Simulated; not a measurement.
**One shape, several levels: BF3 (boron trifluoride)**

Aim: a comparison of 6 runs (HF/STO-3G, PBE0/STO-3G, SVWN5/STO-3G, wB97M-V/STO-3G, wB97X/STO-3G, CCSD(T)/STO-3G) of BF3 (boron trifluoride). 

The results are computed with an electronic-structure code.

43 further runs of the same task are left out: 4 that didn't finish, 39 set aside as unsound or not needed.

**Experimental background.**

Boron trifluoride is a planar molecule of $D_{3h}$ symmetry. A compiled B–F distance, obtained from electron diffraction and infrared data, is $1.313$ Å [8].

Compiled vibrational fundamentals for the isotopologue $^{10}$BF$_3$ are $888\ \mathrm{cm^{-1}}$ for $\nu_1$ ($A_1'$), $718\ \mathrm{cm^{-1}}$ for $\nu_2$ ($A_2''$), $1505\ \mathrm{cm^{-1}}$ for $\nu_3$ ($E'$) and $482\ \mathrm{cm^{-1}}$ for $\nu_4$ ($E'$) [6]. In absolute terms the boron mass matters most for $\nu_3$, which lies some $50\ \mathrm{cm^{-1}}$ lower in the more abundant $^{11}$BF$_3$, whereas $\nu_1$ leaves the boron atom at rest and is almost unaffected. Compared with a static calculation, vibrational averaging lengthens the bond by a few thousandths of an ångström, and anharmonicity places the fundamentals about 1–2 % below the harmonic wavenumbers.

The compiled enthalpy of formation of the gas from the elements is $-271.082\ \mathrm{kcal\,mol^{-1}}$ at 0 K [1] and $-1135.95 \pm 0.8\ \mathrm{kJ\,mol^{-1}}$ at 298.15 K [2]. The standard molar entropy of the gas at 298.15 K is given as $254.12\ \mathrm{J\,mol^{-1}\,K^{-1}}$ [5].

Compiled ionisation energies from ultraviolet photoelectron spectroscopy cover four bands. The first, assigned to $1a_2'$, has an adiabatic energy of $15.57 \pm 0.02$ eV and a vertical energy of $15.95 \pm 0.02$ eV [4]. In the same order, the values are $16.30 \pm 0.01$ and $16.67 \pm 0.01$ eV for $1e''$, $16.92 \pm 0.01$ and $17.14 \pm 0.01$ eV for $3e'$, and $18.98 \pm 0.01$ and $19.13 \pm 0.02$ eV for $1a_2''$ [4]. The assignment of the first three bands is disputed: another study gives them to $3e'$, $1a_2'$ and $1e''$, in that order [4]. The gap between adiabatic and vertical energies narrows from $0.38$ eV in the first band to $0.15$ eV in the last.

Vacuum-ultraviolet absorption was measured with synchrotron radiation on gas enriched in $^{10}$B, at pressures up to 101 kPa; the uncertainty of $\pm 0.25$ nm on each peak reflects the spectrometer resolution [3]. The absorption in this range is very weak. Peaks occur at $137.88$, $139.41$ and $140.76$ nm in one band, and at $154.56$, $157.37$ and $159.95$ nm in a second [3]. A third band has peaks at $193.97$, $195.59$, $197.04$, $198.62$, $200.16$, $201.70$ and $203.37$ nm, tentatively read as a vibrational series of a transition that changes the molecular symmetry [3]. Neighbouring peaks in this band are about $0.05$ eV apart; if the reading is right, they mark vibronic levels, and no single one gives the vertical excitation energy. At shorter wavelengths, earlier work quoted in the same paper found its longest-wavelength distinctive feature at 95 nm, with a peak cross section of 45 Mb [3].

The compiled average dipole polarizability of the ground state is $3.31 \times 10^{-24}\ \mathrm{cm^3}$ [7]. This is well above the usual electronic polarizability, about $2.4 \times 10^{-24}\ \mathrm{cm^3}$, and is unsuited to comparison with a purely electronic result.

Compiled nuclear magnetic resonance data give a $^{19}$F shift of $-131$ ppm relative to CFCl$_3$, a $^{11}$B shift of $10$ ppm relative to Et$_2$O·BF$_3$, and a one-bond $^{11}$B–$^{19}$F coupling of $15$ Hz [9].

Sources

[1] a printed reference work, on thermochemical data of barium, beryllium, bismuth, boron compounds
[2] a printed reference work, on standard thermochemical values of elements and compounds
[3] "High-resolution, vacuum-ultraviolet absorption spectrum of boron trifluoride" (2014, arXiv:1410.4737)
[4] a printed reference work, on ultraviolet photoelectron ionization energies of small molecules
[5] a printed reference work, on thermodynamic functions of common elements and compounds
[6] a printed reference work, on vibrational frequencies of planar XY3 molecules and ions
[7] a printed reference work, on average electric dipole polarizabilities of molecules
[8] a printed reference work, on gas-phase structures of small inorganic molecules
[9] a printed reference work, on NMR chemical shifts and coupling constants of heteronuclei

This is context; the session makes no direct comparison.

## (1) The structure to begin with

BF3: 4 atoms, total charge 0, spin state singlet. As SMILES, `FB(F)F`. The B2–F1 distance was set to 1.967 Å, away from the relaxed value.

Bond lengths: B2–F3 1.311 Å, B2–F4 1.311 Å. Angles: F3–B2–F4 120.0°. A long bond or contact: F1–B2 1.967 Å.

## (2) The energy at HF/STO-3G (run 1)

job.yaml

```yaml
crystal:
  periodic: [false, false, false]
  atoms:
    - symbol: F
      position_ang: [0.815789, 0.316108, 1.761403]
    - symbol: B
      position_ang: [0.000020, -0.000000, 0.000010]
    - symbol: F
      position_ang: [-0.265170, -1.223510, -0.389620]
    - symbol: F
      position_ang: [-0.278730, 1.012770, -0.784660]
basis:
  gaussian: {orbitals: STO-3G}
magnetization: {spin_polarized: false, initial_magnetization: 0}
hamiltonian: {xc: hf}
accuracy: high
```

Run with:

```console
$ dft run job.yaml --threads 1 --pin off --max-ram 3480MiB --events-out events.jsonl --progress --plain --runs-dir runs
```

Output:

```text
Warning: RAYON_NUM_THREADS=1 ignored (pool sized by the plan → 1); use --threads N
Functional definition: HF
  name "HF"
  exchange = exact_x
  correlation = 0
356 factors; integrals over basis functions are off by at most 3.2e-8 eV
mean field evaluation 1: about -8660.0398 eV, gradient 3.3e1 eV
mean field evaluation 2: about -8660.0878 eV, gradient 3.3e1 eV
mean field evaluation 4: about -8666.2060 eV, gradient 2.4e0 eV
mean field evaluation 8: about -8666.2444 eV, gradient 9.4e-4 eV
mean field -8666.24435865 eV, -318.4786059891 hartree, gradient 3.0e-8 eV, S^2 0.000000; 0 other end points of the search recorded, 0 dependent functions left out
reference -8666.24435865 eV, -318.4786059891 hartree; 16, 16 occupied and 4, 4 virtual orbitals, 356 factors
Total energy: -8666.24435865 eV, -318.4786059891 hartree
```

Wall time 0.1 s (1 thread of Arm Neoverse V1, shared host).

## (3) A single-point energy at PBE0/STO-3G (run 2)

in.yaml

```yaml
basis:
  gaussian:
    orbitals: STO-3G
crystal:
  periodic: [false, false, false]
  atoms:
    - {symbol: F, position_ang: [0.815789, 0.316108, 1.761403]}
    - {symbol: B, position_ang: [0.000020, -0.000000, 0.000010]}
    - {symbol: F, position_ang: [-0.265170, -1.223510, -0.389620]}
    - {symbol: F, position_ang: [-0.278730, 1.012770, -0.784660]}
hamiltonian:
  xc: {name: PBE0}
accuracy: high
```

Run with:

```console
$ dft run in.yaml --threads 1 --pin off --max-ram 3480MiB --events-out events.jsonl --progress --plain --runs-dir runs
```

Output:

```text
Warning: RAYON_NUM_THREADS=1 ignored (pool sized by the plan → 1); use --threads N
Functional definition: PBE0
  name "PBE0"
  parameter a = 0.25
  parameter kappa = 0.804
  parameter beta = 0.06672455060314922
  exchange = (1 - a)*pbe_x(kappa = kappa, mu = beta*pi^2/3) + a*exact_x
  correlation = pbe_c(beta = beta)
356 factors; integrals over basis functions are off by at most 3.2e-8 eV
mean field evaluation 1: about -8689.6679 eV, gradient 2.6e1 eV
mean field evaluation 2: about -8607.7346 eV, gradient 1.3e2 eV
mean field evaluation 4: about -8693.3920 eV, gradient 2.2e0 eV
mean field evaluation 8: about -8693.3814 eV, gradient 8.9e-2 eV
mean field evaluation 16: about -8693.3814 eV, gradient 3.6e-7 eV
mean field -8693.38143925 eV, -319.4758753068 hartree, gradient 3.5e-8 eV, S^2 0.000000; 0 other end points of the search recorded, 0 dependent functions left out
reference -8693.38144013 eV, -319.4758753391 hartree; 16, 16 occupied and 4, 4 virtual orbitals, 356 factors
Total energy: -8693.38144013 eV, -319.4758753391 hartree
```

Run time: 1 s. Hardware: 1 thread of Arm Neoverse V1, shared host; peak memory 0.091 GiB.

Runs 3 to 4 aren't shown in full; the table further down has their settings and results.

## (4) A single-point energy at wB97X/STO-3G (run 5)

input.yaml

```yaml
crystal:
  periodic: [false, false, false]
  atoms:
    - {symbol: F, position_ang: [0.815789, 0.316108, 1.761403]}
    - {symbol: B, position_ang: [0.000020, -0.000000, 0.000010]}
    - {symbol: F, position_ang: [-0.265170, -1.223510, -0.389620]}
    - {symbol: F, position_ang: [-0.278730, 1.012770, -0.784660]}
basis:
  gaussian:
    orbitals: STO-3G
accuracy: high
hamiltonian:
  xc: {name: wB97X}
```

Run with:

```console
$ dft run input.yaml --threads 1 --pin off --max-ram 3480MiB --events-out events.jsonl --progress --plain --runs-dir runs
```

Output:

```text
Warning: RAYON_NUM_THREADS=1 ignored (pool sized by the plan → 1); use --threads N
Functional definition: wB97X
  name "wB97X"
  parameter omega = 0.3/bohr
  parameter cx = 0.157706
  parameter cx1 = 0.726479
  parameter cx2 = 1.04760
  parameter cx3 = -5.70635
  parameter cx4 = 13.2794
  parameter css1 = -4.33879
  parameter css2 = 18.2308
  parameter css3 = -31.7430
  parameter css4 = 17.2901
  parameter cos1 = 2.37031
  parameter cos2 = -11.3995
  parameter cos3 = 6.58405
  parameter cos4 = -3.78132
  exchange = spin_sum(e_x_unif_sr(omega)*poly(b97_u_x, 1 - cx, cx1, cx2, cx3, cx4)) + cx*exact_x_sr(omega)
      + exact_x_lr(omega)
  correlation = spin_sum(e_c_pw_same_spin*poly(b97_u_same, 1, css1, css2, css3, css4))
      + integral(e_c_pw_opposite_spin*poly(b97_u_opposite, 1, cos1, cos2, cos3, cos4))
356 factors; integrals over basis functions are off by at most 3.2e-8 eV
149 factors; integrals over basis functions are off by at most 1.1e-9 eV
mean field evaluation 1: about -8694.1748 eV, gradient 3.1e1 eV
mean field evaluation 2: about -8685.9482 eV, gradient 6.8e1 eV
mean field evaluation 4: about -8699.6445 eV, gradient 2.5e0 eV
mean field evaluation 8: about -8699.6343 eV, gradient 6.9e-2 eV
mean field evaluation 16: about -8699.6344 eV, gradient 1.6e-6 eV
mean field -8699.63436009 eV, -319.7056659093 hartree, gradient 4.4e-8 eV, S^2 0.000000; 0 other end points of the search recorded, 0 dependent functions left out
reference -8699.63435910 eV, -319.7056658728 hartree; 16, 16 occupied and 4, 4 virtual orbitals, 356 factors
Total energy: -8699.63435910 eV, -319.7056658728 hartree
```

Wall time 4.8 s (1 thread of Arm Neoverse V1, shared host); peak memory 0.23 GiB.

## (5) A single-point energy at CCSD(T)/STO-3G (run 6)

job.yaml

```yaml
crystal:
  periodic: [false, false, false]
  atoms:
    - {symbol: F, position_ang: [0.815789, 0.316108, 1.761403]}
    - {symbol: B, position_ang: [0.000020, -0.000000, 0.000010]}
    - {symbol: F, position_ang: [-0.265170, -1.223510, -0.389620]}
    - {symbol: F, position_ang: [-0.278730, 1.012770, -0.784660]}
basis:
  gaussian:
    orbitals: STO-3G
correlation:
  method: ccsd_t
  frozen_orbitals: {B: 1, F: 1}
accuracy: high
scf:
  omitted_lower_state_checks: [cluster_reference, increment]
```

Run with:

```console
$ dft run job.yaml --threads 1 --pin off --max-ram 3480MiB --events-out events.jsonl --progress --plain --runs-dir runs
```

Output:

```text
Warning: RAYON_NUM_THREADS=1 ignored (pool sized by the plan → 1); use --threads N
[... 4 set-up lines as earlier in the session ...]
these checks for a lower state are left out or cut short: cluster_reference, increment
356 factors; integrals over basis functions are off by at most 3.2e-8 eV
mean field evaluation 1: about -8660.0398 eV, gradient 3.3e1 eV
mean field evaluation 2: about -8660.0878 eV, gradient 3.3e1 eV
mean field evaluation 4: about -8666.2060 eV, gradient 2.4e0 eV
mean field evaluation 8: about -8666.2444 eV, gradient 9.4e-4 eV
mean field -8666.24435865 eV, -318.4786059891 hartree, gradient 3.0e-8 eV, S^2 0.000000; 0 other end points of the search recorded, 0 dependent functions left out; unrestricted orbitals would lower it
4 core orbitals not correlated: weight in the atoms' cores, before any rotation towards them, 1.000 or more for the frozen orbitals, at most 0.000 for the correlated occupied ones
reference -8666.24435865 eV, -318.4786059891 hartree; 12, 12 occupied and 4, 4 virtual orbitals, 356 factors
second order -3.31455606 eV of doubles, -0.00000000 eV of singles
cycle   1  -3.68448149 eV  change   -3.7e-1 eV  update   1.2e-1
cycle   2  -4.10515245 eV  change   -4.2e-1 eV  update   4.4e-2
cycle   3  -4.21077945 eV  change   -1.1e-1 eV  update   2.1e-2
cycle   4  -4.21441375 eV  change   -3.6e-3 eV  update   5.1e-3
cycle   5  -4.21632596 eV  change   -1.9e-3 eV  update   2.2e-3
cycle   6  -4.21812952 eV  change   -1.8e-3 eV  update   8.6e-4
cycle   7  -4.21847979 eV  change   -3.5e-4 eV  update   3.5e-4
cycle   8  -4.21821250 eV  change    2.7e-4 eV  update   1.6e-4
cycle   9  -4.21838150 eV  change   -1.7e-4 eV  update   4.5e-5
cycle  10  -4.21838716 eV  change   -5.7e-6 eV  update   1.5e-5
cycle  11  -4.21838558 eV  change    1.6e-6 eV  update   5.1e-6
cycle  12  -4.21838491 eV  change    6.7e-7 eV  update   1.8e-6
cycle  13  -4.21838424 eV  change    6.7e-7 eV  update   5.9e-7
cycle  14  -4.21838389 eV  change    3.5e-7 eV  update   2.4e-7
cycle  15  -4.21838425 eV  change   -3.6e-7 eV  update   8.5e-8
cycle  16  -4.21838406 eV  change    1.9e-7 eV  update   5.9e-8
cycle  17  -4.21838408 eV  change   -2.2e-8 eV  update   2.6e-8
cycle  18  -4.21838235 eV  change    1.7e-6 eV  update   2.7e-7
cycle  19  -4.21838201 eV  change    3.5e-7 eV  update   1.2e-7
cycle  20  -4.21838162 eV  change    3.9e-7 eV  update   6.3e-8
cycle  21  -4.21838155 eV  change    7.2e-8 eV  update   2.1e-8
cycle  22  -4.21838151 eV  change    3.5e-8 eV  update   1.1e-8
cycle  23  -4.21838149 eV  change    1.8e-8 eV  update   6.1e-9
cycle  24  -4.21838148 eV  change    1.3e-8 eV  update   3.1e-9
cycle  25  -4.21838148 eV  change    5.9e-9 eV  update   1.1e-9
cycle  26  -4.21838147 eV  change    2.1e-9 eV  update  3.8e-10
perturbative correction -0.28485313 eV, -0.0104681594 hartree
Total energy: -8670.74759325 eV, -318.6440968083 hartree
Checks for a lower state left out: cluster_reference, increment
```

Wall time 0.2 s (1 thread of Arm Neoverse V1, shared host).

## (6) The series

| run | level | frozen core orbitals | energy (Eh) | wall time |
| --- | --- | --- | --- | --- |
| 1 | HF/STO-3G | – | -318.478606 | 0.1 s |
| 2 | PBE0/STO-3G | – | -319.475875 | 1 s |
| 3 | SVWN5/STO-3G | – | -317.532847 | 0.66 s |
| 4 | wB97M-V/STO-3G | – | -319.762287 | 18 s |
| 5 | wB97X/STO-3G | – | -319.705666 | 4.8 s |
| 6 | CCSD(T)/STO-3G | 4 | -318.644097 | 0.2 s |

## (7) Outcome

```
                                          quantity          value
                               run 6: total energy  -318.64410 Eh
run 6: correlation energy (4 core orbitals frozen)     -165.5 mEh
                             run 6: (T) correction     -10.47 mEh
                              run 6: T1 diagnostic          0.018
```

What this shows: Totals of different functionals can't be ranked against each other. In run 6 the log says that unrestricted orbitals would lower the reference, so the values rest on an unstable closed-shell determinant (other closed-shell runs at this shape may share the fault). In runs 1, 2, 3, 4, 5, 6 the basis is minimal, so the values are rough. All runs together took 25 s, the longest 18 s.
